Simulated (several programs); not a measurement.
**Many methods on one cell: ZrS₂ (P-3m1)**

Measured values to be reproduced:
- volume: 22.5 Å³ an atom (from the lattice constants; hexagonal a; a printed reference work on crystal structures of layered cadmium iodide type compounds)

A 3-atom cell of ZrS₂ (P-3m1) from a materials database, relaxed with r2SCAN+rVV10 in the unnamed code, was computed with several methods. Space group P-3m1 (No. 164), trigonal; a = 3.674 Å, c = 5.857 Å in the conventional setting, 22.83 Å³ an atom. Zr has 6 S at 2.57 Å; S has 3 Zr at 2.57 Å. (Simulation; spin polarisation is off.)

```cif
data_structure
_symmetry_space_group_name_H-M 'P-3m1'
_symmetry_Int_Tables_number 164
_cell_length_a 3.6744
_cell_length_b 3.6744
_cell_length_c 5.8571
_cell_angle_alpha 90.000
_cell_angle_beta 90.000
_cell_angle_gamma 120.000
_cell_volume 68.48
loop_
_atom_site_label
_atom_site_type_symbol
_atom_site_symmetry_multiplicity
_atom_site_Wyckoff_symbol
_atom_site_fract_x
_atom_site_fract_y
_atom_site_fract_z
_atom_site_occupancy
Zr1 Zr 1 a 0.00000 0.00000 0.00000 1
S1 S 2 d 0.66667 0.33333 0.75376 1
```

Gaps and times are for a single point on this cell; volume and bulk modulus come from each method's own relaxation or energy curve at fixed shape, which is too stiff where a cell has free coordinates or axes. Times are rough, from shared hosts (Arm Neoverse V1; Arm Neoverse V2; Intel Xeon Platinum 8259CL CPU @ 2.50GHz), and each method has its own mesh and cell size. A double dagger marks a value from a curve with shape and coordinates held. A star marks a curve whose lowest point is an end point. PM6 (MOPAC), PM7 (MOPAC), GFN1-xTB (tblite), GFN2-xTB (tblite) treat a cluster of cells at its zone centre, which samples few k points: where these miss a band edge, the gap comes out too large for that reason alone. Gaps from k meshes are read at a limited set of points (mesh, symmetry points, PBE's band edges), so each method's own least gap may be somewhat smaller. xTB and the PM methods were fitted mostly to molecules, and can miss a solid's gap by electronvolts. Minimal bases can be far off for gaps. Times of the plane-wave ladder aren't listed, since it ran on unlike processors and cards. Curves at held shape can't give the bulk modulus of a layered or molecular crystal, so none is listed. GLLB-SC's gap includes the derivative discontinuity. G0W0 is at finite bands, cutoff and mesh. d marks a direct gap, i an indirect one (no mark: not told apart), a dash a value that wasn't computed or didn't pass its checks.

| method | kind | gap (eV) | own volume (Å³/atom) | bulk modulus (GPa) | atoms computed | processor time |
| --- | --- | --- | --- | --- | --- | --- |
| PBE-D3(BJ) | semilocal | – | 21.82 | – | 3 | – |
| r2SCAN+rVV10 | semilocal | – | 22.83 | – | 3 | – |
| PBE-D4 | semilocal | – | 22.36 | – | 3 | – |
| light PBE (260 eV and a coarse mesh) | light plane-wave | 0.86 i | – | – | 3 | 1 s |
| GFN1-xTB (tblite) | tight binding | 0.70 | 22.49‡ | – | cluster | – |
| LDA | semilocal | 0.76 i | – | – | 3 | – |
| PBE | semilocal | 0.88 i | – | – | 3 | – |
| GFN2-xTB (tblite) | tight binding | 0.67 | 25.34*‡ | – | cluster | – |
| PBE/SZV (CP2K) | small basis | 0.53 i | 21.09‡ | – | 3 | – |
| r2SCAN | semilocal | 1.18 i | – | – | 3 | – |
| PBE/DZVP (CP2K) | small basis | 0.84 i | 22.95‡ | – | 3 | – |
| GLLB-SC (GPAW) | model potential | 1.97 | – | – | 3 | – |
| PBE/single zeta (GPAW) | small basis | 0.81 i | – | – | 3 | – |
| PBE+SOC | semilocal | 0.87 i | – | – | 3 | – |
| PM7 (MOPAC) | semi-empirical | 5.26 | – | – | cluster | – |
| G0W0@r2SCAN (220 eV screening cutoff) | many-body | 1.92 | – | – | 3 | – |
| G0W0@PBE (300 eV screening cutoff) | many-body | 1.80 | – | – | 3 | – |
| G0W0@PBE0 (220 eV screening cutoff) | many-body | 2.29 | – | – | 3 | – |
| LC-ωPBE | hybrid | 6.34 i | – | – | 3 | – |
| G0W0@HSE06 (220 eV screening cutoff) | many-body | 2.09 | – | – | 3 | – |
| PM6 (MOPAC) | semi-empirical | 2.73 | – | – | cluster | – |
| G0W0@LDA (140 eV screening cutoff) | many-body | 1.71 | – | – | 3 | – |
| PBE0 | hybrid | 2.35 i | – | – | 3 | – |
| HSE06 | hybrid | 1.67 i | – | – | 3 | – |
| Hartree-Fock | exact exchange | 7.74 i | – | – | 3 | – |
| DDH-PBE0 | hybrid | 1.49 i | – | – | 3 | – |
| HSE06+SOC | hybrid | 1.66 i | – | – | 3 | – |

Against HSE06 (1.67 eV) and with closed or daggered gaps left aside, the nearest gap at the points sampled is that of HSE06+SOC (-0.01 eV) and the farthest that of Hartree-Fock (+6.07 eV). HSE06 is only a yardstick of convenience, and nearness to it can be luck.

Comparison with experiment:
- Volume, measured 22.5 Å³ an atom: PBE-D3(BJ) -3.0 %, r2SCAN+rVV10 +1.4 %, PBE-D4 -0.6 %.
The calculations are for a static lattice; samples hold vibrations, temperature and, in optical gaps, excitons. A measured value is shown where most reports agree with it, and only for the quantities listed.

Only the rows marked +SOC include spin-orbit coupling.
